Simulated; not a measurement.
# quartet CN: levels of theory compared

We compute a comparison of 6 runs (U-wB97M-V/6-31G, U-wB97X/6-31G, UB3LYP/3-21G, UHSE06/3-21G, RPA@PBE/6-31G, UCCSD(T)/6-31G) of quartet CN. 

The calculation is run with an electronic-structure code.

**What is known from experiment.**

**Q: What is the bond length?**
A: Reference works give 1.1718 Å for the gas-phase molecule in its ²Σ ground state [1, 2]. This is the equilibrium separation, derived from molecular spectroscopy [1].

**Q: Where does the C–N stretch lie?**
A: The compiled harmonic wavenumber of gaseous ¹²C¹⁴N is 2068.705 cm⁻¹ [1], the value to set beside a harmonic calculation. Anharmonicity lowers the observed fundamental by roughly 26 cm⁻¹. A gas-phase fundamental of 2046.16 cm⁻¹, quoted from earlier work [4], lies only 22.5 cm⁻¹ below the harmonic value and so appears about 4 cm⁻¹ too high. In solid argon, infrared spectra place the band at 2044.4 cm⁻¹ [3, 4], and that of ¹³CN at 2002.2 cm⁻¹ [4]. These are fundamentals of the trapped radical, which the matrix may shift slightly from the gas.

**Q: What is known of electronic excitation, ionisation and electron attachment?**
A: Laser-induced fluorescence in acetonitrile or methane/nitrogen plasmas excites the B ²Σ⁺ ← X ²Σ⁺ transition at 387 nm [7]; this is a pump wavelength, not a measured absorption maximum. The compiled first ionisation energy is 14 eV [11], a rounded old value that lies roughly 0.4 eV above the accepted one. For the electron affinity, reference works give 3.82 eV [5] and 3.862 eV [6]; the second agrees with the accepted value, while the first is older and slightly low.

**Q: How strong is the bond, and what is the enthalpy of formation?**
A: The compiled dissociation energy D₀ is 755.6 kJ/mol [10], roughly 10 kJ/mol above the value now accepted. Compiled enthalpies of formation of the gas are 423 ± 4 kJ/mol [8] and, at 0 K, 456 ± 12 kJ/mol [9]. Both are old values, lying on either side of the roughly 440 kJ/mol now accepted, and the difference between them is far too large to come from temperature. None of these three energies is suited to a fine test.

Sources

[1] a printed reference work, on spectroscopic constants of diatomic molecules
[2] a printed reference work, on bond properties of heteronuclear diatomic molecules
[3] "Cyanides, Isocyanides, and Hydrides of Zn, Cd and Hg from Metal Atom and HCN Reactions: Matrix Infrared Spectra and Electronic Structure Calculations" (2021, doi:10.1002/cphc.202100011)
[4] "(Noble Gas) n ‐NC+ Molecular Ions in Noble Gas Matrices: Matrix Infrared Spectra and Electronic Structure Calculations" (2021, doi:10.1002/chem.202103142)
[5] a printed reference work, on molecular dipole moments, polarizabilities and electron affinities
[6] a printed reference work, on electron affinities and ionization of atoms and molecules
[7] a printed reference work, on laser-induced fluorescence detection of plasma species
[8] a printed reference work, on thermochemical and electrochemical data tables
[9] a printed reference work, on standard thermodynamic properties of substances
[10] a printed reference work, on spatial-energy parameters and molecular dissociation energies
[11] a printed reference work, on molecular orbital description of homonuclear diatomic molecules

The runs below aren't set against these values.

## Step 1: The molecule

CN: 2 atoms, total charge 0, spin state quartet. As SMILES of the parent species, `[C]#N`. Geometry: relaxed at PBE0-D4/def2-TZVP. That shape belongs to the parent species and isn't relaxed for this state.

Bond lengths: C1–N2 1.160 Å.

## Step 2: A single-point energy at U-wB97M-V/6-31G (run 1)

The input, in.yaml:

```yaml
crystal:
  periodic: [false, false, false]
  atoms:
    - symbol: C
      position_ang: [0.495600, -0.160400, 0.255200]
    - symbol: N
      position_ang: [-0.495600, 0.160400, -0.255200]
basis:
  gaussian: {orbitals: 6-31G}
magnetization: {spin_polarized: true, initial_magnetization: 3}
hamiltonian: {xc: {name: wB97M-V}}
accuracy: high
```

Started as:

```
$ dft run in.yaml --threads 1 --pin off --max-ram 2610MiB --events-out events.jsonl --progress --plain --runs-dir runs
```

Standard output:

```text
Warning: RAYON_NUM_THREADS=1 ignored (pool sized by the plan → 1); use --threads N
Functional definition: wB97M-V
  name "wB97M-V"
  parameter omega = 0.3/bohr
  parameter cx = 0.15
  parameter cx01 = 1.007
  parameter cx10 = 0.259
  parameter css00 = 0.443
  parameter css04 = -1.437
  parameter css10 = -4.535
  parameter css20 = -3.390
  parameter css43 = 4.278
  parameter cos00 = 1.000
  parameter cos10 = 1.358
  parameter cos20 = 2.924
  parameter cos21 = -8.812
  parameter cos60 = -1.390
  parameter cos61 = 9.142
  parameter b = 6.0
  parameter c = 0.01
  gx(w, u) = 1 - cx + cx01*u + cx10*w
  gss(w, u) = css00 + css04*u^4 + css10*w + css20*w^2 + css43*w^4*u^3
  gos(w, u) = cos00 + cos10*w + (cos20 + cos21*u)*w^2 + (cos60 + cos61*u)*w^6
  exchange = spin_sum(e_x_unif_sr(omega)*gx(b97_w, b97_u_x)) + cx*exact_x_sr(omega) + exact_x_lr(omega)
  correlation = spin_sum(e_c_pw_mod_same_spin*gss(b97_w, b97_u_same))
      + integral(e_c_pw_mod_opposite_spin*gos(b97_w_opposite, b97_u_opposite)) + vv10(b, c)
414 factors; integrals over basis functions are off by at most 2.6e-9 eV
126 factors; integrals over basis functions are off by at most 1.6e-9 eV
mean field evaluation 1: about -2512.9519 eV, gradient 1.1e1 eV
mean field evaluation 2: about -2513.0667 eV, gradient 1.0e1 eV
mean field evaluation 4: about -2513.5915 eV, gradient 7.6e-1 eV
mean field evaluation 8: about -2513.6260 eV, gradient 1.8e-2 eV
mean field evaluation 16: about -2513.6260 eV, gradient 1.6e-4 eV
mean field evaluation 32: about -2513.6260 eV, gradient 5.6e-2 eV
mean field -2514.35702090 eV, -92.4009162258 hartree, gradient 7.8e-8 eV, S^2 3.754881; 3 other end points of the search recorded, 0 dependent functions left out
reference -2514.35702255 eV, -92.4009162864 hartree; 8, 5 occupied and 10, 13 virtual orbitals, 414 factors
Total energy: -2514.35702255 eV, -92.4009162864 hartree
```

Run time: 6.6 s. Hardware: 1 thread of Intel Xeon Platinum 8375C at 2.90GHz (Ice Lake), shared host; peak memory 0.27 GiB.

## Step 3: The energy at U-wB97X/6-31G (run 2)

The input, molecule.yaml:

```yaml
crystal:
  periodic: [false, false, false]
  atoms:
    - {symbol: C, position_ang: [0.495600, -0.160400, 0.255200]}
    - {symbol: N, position_ang: [-0.495600, 0.160400, -0.255200]}
basis:
  gaussian:
    orbitals: 6-31G
accuracy: high
hamiltonian:
  xc: {name: wB97X}
magnetization:
  spin_polarized: true
  initial_magnetization: 3
```

Started as:

```
$ dft run molecule.yaml --threads 1 --pin off --max-ram 2610MiB --events-out events.jsonl --progress --plain --runs-dir runs
```

Standard output:

```text
Warning: RAYON_NUM_THREADS=1 ignored (pool sized by the plan → 1); use --threads N
Functional definition: wB97X
  name "wB97X"
[... 1 set-up line as earlier in the session ...]
  parameter cx = 0.157706
  parameter cx1 = 0.726479
  parameter cx2 = 1.04760
  parameter cx3 = -5.70635
  parameter cx4 = 13.2794
  parameter css1 = -4.33879
  parameter css2 = 18.2308
  parameter css3 = -31.7430
  parameter css4 = 17.2901
  parameter cos1 = 2.37031
  parameter cos2 = -11.3995
  parameter cos3 = 6.58405
  parameter cos4 = -3.78132
  exchange = spin_sum(e_x_unif_sr(omega)*poly(b97_u_x, 1 - cx, cx1, cx2, cx3, cx4)) + cx*exact_x_sr(omega)
      + exact_x_lr(omega)
  correlation = spin_sum(e_c_pw_same_spin*poly(b97_u_same, 1, css1, css2, css3, css4))
      + integral(e_c_pw_opposite_spin*poly(b97_u_opposite, 1, cos1, cos2, cos3, cos4))
414 factors; integrals over basis functions are off by at most 2.6e-9 eV
126 factors; integrals over basis functions are off by at most 1.6e-9 eV
mean field evaluation 1: about -2512.9434 eV, gradient 1.1e1 eV
mean field evaluation 2: about -2513.1224 eV, gradient 9.8e0 eV
mean field evaluation 4: about -2513.6279 eV, gradient 8.2e-1 eV
mean field evaluation 8: about -2513.6588 eV, gradient 3.3e-2 eV
mean field evaluation 16: about -2513.6588 eV, gradient 6.0e-6 eV
mean field evaluation 32: about -2513.6603 eV, gradient 4.6e-3 eV
mean field -2514.48331355 eV, -92.4055573951 hartree, gradient 2.0e-8 eV, S^2 3.758990; 2 other end points of the search recorded, 0 dependent functions left out
reference -2514.48331289 eV, -92.4055573708 hartree; 8, 5 occupied and 10, 13 virtual orbitals, 414 factors
Total energy: -2514.48331289 eV, -92.4055573708 hartree
```

Run time: 4.5 s. Hardware: 1 thread of Intel Xeon Platinum 8375C at 2.90GHz (Ice Lake), shared host; peak memory 0.23 GiB.

Runs 3 to 5 aren't shown in full; the table further down has their settings and results.

## Step 4: The energy at UCCSD(T)/6-31G (run 6)

The input, job.yaml:

```yaml
crystal:
  periodic: [false, false, false]
  atoms:
    - {symbol: C, position_ang: [0.495600, -0.160400, 0.255200]}
    - {symbol: "N", position_ang: [-0.495600, 0.160400, -0.255200]}
basis:
  gaussian: {orbitals: 6-31G}
total_charge: 0
magnetization: {spin_polarized: true, initial_magnetization: 3}
correlation: {method: ccsd_t, frozen_orbitals: {C: 1, "N": 1}}
accuracy: high
scf: {omitted_lower_state_checks: [cluster_reference, increment]}
```

Started as:

```
$ dft run job.yaml --threads 1 --pin off --max-ram 2610MiB --events-out events.jsonl --progress --plain --runs-dir runs
```

Standard output:

```text
Warning: RAYON_NUM_THREADS=1 ignored (pool sized by the plan → 1); use --threads N
[... 18 lines left out ...]
2 core orbitals not correlated: weight in the atoms' cores, before any rotation towards them, 1.000 or more for the frozen orbitals, at most 0.000 for the correlated occupied ones
[... 33 lines left out ...]
Total energy: -2506.98632336 eV, -92.1300480873 hartree
Checks for a lower state left out: cluster_reference, increment
```

Run time: 0.74 s. Hardware: 1 thread of Intel Xeon Platinum 8375C at 2.90GHz (Ice Lake), shared host.

## Step 5: Overview of the runs

```csv
run,level,frozen core orbitals,energy (Eh),⟨S²⟩,wall time
1,U-wB97M-V/6-31G,–,-92.400916,3.755,6.6 s
2,U-wB97X/6-31G,–,-92.405557,3.759,4.5 s
3,UB3LYP/3-21G,–,-91.946352,3.752,1.4 s
4,UHSE06/3-21G,–,-91.833888,3.755,0.82 s
5,RPA@PBE/6-31G,2,-92.183200,3.753,4.5 s
6,UCCSD(T)/6-31G,2,-92.130048,3.869,0.74 s
```

## Step 6: Results

| quantity | value |
| --- | --- |
| run 6: total energy | -92.13005 Eh |
| run 6: correlation energy (2 core orbitals frozen) | -154.6 mEh |
| run 6: (T) correction | -10.49 mEh |
| run 6: ⟨S²⟩ | 3.869 |
| run 6: T1 diagnostic | 0.047 |

In words: Totals of different functionals can't be ranked against each other. Spin contamination: run 6 ⟨S²⟩ = 3.87. All runs together took 19 s, the longest 6.6 s.
